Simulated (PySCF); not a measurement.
# NO2 (nitrogen dioxide): UB2PLYP/STO-6G

What is the energy change on altering one bond length of NO2 (nitrogen dioxide) at UB2PLYP/STO-6G? The job is set up through a Python script.

Program for the calculation: PySCF 2.14.0.

17 further runs of the same task are left out: 7 that didn't finish, 10 set aside as unsound or not needed.

**What is known from experiment.**

Nitrogen dioxide is a bent molecule. In the gas phase, a compiled structure gives an N–O bond length of 1.188 ± 0.005 Å and an O–N–O angle of 134.10 ± 0.25° [4].

Its compiled enthalpy of formation from the elements, for the ideal gas at 0 K, is 8.59 ± 0.2 kcal/mol [1]. At 298 K, reference works give 34.23 ± 0.5 kJ/mol [2] and 7.93 kcal/mol [3]. The second of these is about 33 kJ/mol, so the two differ by roughly 1 kJ/mol, more than the uncertainty attached to the first. The molar heat capacity of the gas at constant volume is listed as 6.9 cal/(mol K) at room temperature [8].

The first adiabatic ionisation energy is 9.586 ± 0.002 eV [6] and the electron affinity 2.273 eV [7], both compiled values. The gas-phase proton affinity is tabulated as 591.0 kJ/mol [5]. For the oxygen 1s level, a compilation of gas-phase photoelectron data gives a binding energy of 541.3 eV [11].

The permanent electric dipole moment is listed as 0.316 × 10⁻¹⁸ esu cm, and the mean polarisability volume as 30.2 × 10⁻²⁵ cm³ [9].

In the near infrared, the ν₁+3ν₃ combination band of the main isotopologue, ¹⁶O¹⁴N¹⁶O, is centred at 5984.7 cm⁻¹, a value quoted from earlier work [10]. The same band of ¹⁸O¹⁴N¹⁸O was first observed at 5854 cm⁻¹, with a Fourier-transform spectrometer coupled to an optical cavity that lengthens the absorption path [10]. That measurement was made at room temperature on a gas mixture at a total pressure of 8.2 mbar, prepared by oxygen exchange between NO₂ and H₂¹⁸O [10]. Replacing both oxygen atoms thus lowers the band centre by about 131 cm⁻¹. Because of anharmonicity, both centres lie below the corresponding sums of harmonic wavenumbers.

Sources

[1] a printed reference work, on enthalpies of formation of small gas molecules
[2] a printed reference work, on thermodynamic properties of minerals and nitrogen compounds
[3] a printed reference work, on thermochemical properties of nickel, niobium and nitrogen compounds
[4] a printed reference work, on bond lengths and angles of inorganic molecules
[5] a printed reference work, on gas-phase proton affinities and ionisation energies
[6] a printed reference work, on ionisation energies of gas-phase atoms and small molecules
[7] a printed reference work, on electron affinities and ionization of atoms and molecules
[8] a printed reference work, on kinetic theory and specific heats of gases
[9] a printed reference work, on physical properties of adsorbate gases and vapors
[10] "Experimental observation of the ν1+3ν3 combination bands of 16O14N18O and 18O14N18O in the near infrared spectral region" (2024, doi:10.1016/j.heliyon.2024.e24853)
[11] a printed reference work, on core-level binding energies from photoelectron spectroscopy

The runs below aren't set against these values.

### 1 The molecule

The species is NO2 (3 atoms), meant as a doublet with charge 0. SMILES: `[O]N=O`. The coordinates come from a PBE0-D4/def2-TZVP relaxation.

Bond lengths: O1–N2 1.183 Å, N2–O3 1.183 Å. Angles: O1–N2–O3 134.8°.

### 2 A single-point energy at UB2PLYP/STO-6G

job.py reads:

```python
from pyscf import gto, dft, mp

molecule = gto.M(
    atom='O 0.209760 -1.082190 0.000620; N -0.265470 -0.009110 -0.145890; O 0.055690 1.091300 0.145270',
    spin=1,
    max_memory=1860,
    verbose=4,
    basis='sto-6g',
)

myscf = dft.UKS(molecule)
myscf.xc = '0.53*HF + 0.47*B88, 0.73*LYP'
myscf.grids.level = 5
myscf.conv_tol = 1e-10
myscf.kernel()
if not myscf.converged:
    myscf = myscf.newton().run(myscf.mo_coeff, myscf.mo_occ)

pt = mp.MP2(myscf, frozen=3).run()
etot = myscf.e_tot + 0.27 * pt.e_corr
print('PT2 part  %.8f' % (0.27 * pt.e_corr))
print('E(%s) = %.9f' % ('B2PLYP', etot))
```

The run is started by

```
$ OMP_NUM_THREADS=1 python job.py
```

Log:

```text
PySCF version 2.14.0

[INPUT] num. atoms = 3
[INPUT] num. electrons = 23
[INPUT] charge = 0
[INPUT] spin (= nelec alpha-beta = 2S) = 1
[INPUT] symmetry False subgroup None
[INPUT] Mole.unit = angstrom
[INPUT] Symbol           X                Y                Z      unit          X                Y                Z       unit  Magmom
[INPUT]  1 O      0.209760000000  -1.082190000000   0.000620000000 AA    0.396388951889  -2.045042714743   0.001171630197 Bohr   0.0
[INPUT]  2 N     -0.265470000000  -0.009110000000  -0.145890000000 AA   -0.501665594288  -0.017215404995  -0.275692144313 Bohr   0.0
[INPUT]  3 O      0.055690000000   1.091300000000   0.145270000000 AA    0.105238847877   2.062258119738   0.274520514116 Bohr   0.0

nuclear repulsion = 65.6205622004729
number of shells = 9
number of NR pGTOs = 90
number of NR cGTOs = 15
basis = sto-6g
ecp = {}

[... 77 lines left out ...]
converged SCF energy = -203.868044139154  <S^2> = 0.75498612  2S+1 = 2.0049799
[... 1 line left out ...]
******** <class 'pyscf.mp.ump2.UMP2'> ********
nocc = (np.int64(9), np.int64(8)), nmo = (12, 12)
frozen orbitals 3
E(UMP2) = -204.15532468996  E_corr = -0.287280550806333
E(SCS-UMP2) = -204.14088383563  E_corr = -0.272839696476684
E_corr(same-spin) = -0.0829580359510557
E_corr(oppo-spin) = -0.204322514855277
PT2 part  -0.07756575
E(B2PLYP) = -203.945609888
```

It took 3.6 s on 1 thread of Arm Neoverse V1, shared host; peak memory 0.18 GiB.

### 3 The distorted shape, same level

input.xyz reads:

```xyz
3
NO2
O     -0.175638    -2.402703    -0.348777
N     -0.650868    -1.329623    -0.495287
O      0.055690     1.091300     0.145270
```

input.py reads:

```python
from pyscf import gto, dft, mp

molecule = gto.M(
    atom='input.xyz',
    max_memory=1860,
    verbose=3,
    spin=1,
    basis='sto-6g',
)

mf = dft.UKS(molecule)
mf.xc = '0.53*HF + 0.47*B88, 0.73*LYP'
mf.conv_tol = 1e-10
mf.grids.level = 5
mf.kernel()
if not mf.converged:
    mf = mf.newton().run(mf.mo_coeff, mf.mo_occ)

pt = mp.MP2(mf, frozen=3).run()
e_tot = mf.e_tot + 0.27 * pt.e_corr
print('PT2 part  %.8f' % (0.27 * pt.e_corr))
print('E(%s) = %.9f' % ('B2PLYP', e_tot))
```

The run is started by

```
$ OMP_NUM_THREADS=1 python input.py
```

Log:

```text
WARN: HOMO -0.289232177360016 >= LUMO -0.289232177360017

WARN: HOMO 0.0445820448695269 >= LUMO 0.0439167824857039

SCF not converged.
SCF energy = -203.859693467486 after 50 cycles  <S^2> = 1.7559732  2S+1 = 2.8326477
converged SCF energy = -203.859997048575  <S^2> = 1.7548666  2S+1 = 2.8318663
E(UMP2) = -204.038324649315  E_corr = -0.178327600740281
E(SCS-UMP2) = -204.031320388257  E_corr = -0.171323339682838
PT2 part  -0.04814845
E(B2PLYP) = -203.908145501
```

Run time: 14 s. Hardware: 1 thread of Arm Neoverse V1, shared host; peak memory 0.34 GiB.

### 4 What came out

At UB2PLYP/STO-6G, 3 core orbitals frozen:

```
                                                                 quantity          value
                                                first shape: total energy  -203.94561 Eh
                                    first shape: dipole moment (SCF part)         0.07 D
    first shape: HOMO energy (SCF part's orbitals) (highest over α and β)       -6.74 eV
     first shape: LUMO energy (SCF part's orbitals) (lowest over α and β)        1.76 eV
                                                        first shape: ⟨S²⟩          0.755
                                            distorted shape: total energy  -203.90815 Eh
                                distorted shape: dipole moment (SCF part)         0.21 D
distorted shape: HOMO energy (SCF part's orbitals) (highest over α and β)       -5.87 eV
 distorted shape: LUMO energy (SCF part's orbitals) (lowest over α and β)        2.01 eV
                                                    distorted shape: ⟨S²⟩          1.755
        energy change with the N2–O3 bond stretched from 1.183 to 2.602 Å       1.019 eV
```

With the N2–O3 bond stretched from 1.183 to 2.602 Å the energy rises by 1.02 eV (98 kJ/mol). The first shape isn't relaxed at this level, so the change isn't measured from a minimum. The minimal basis adds a large error of its own. Mulliken charges (first shape) run from -0.09 on O1 to +0.17 on N2. ⟨S²⟩ (distorted shape) is 1.75 where a pure doublet has 0.75: the reference is spin-contaminated.
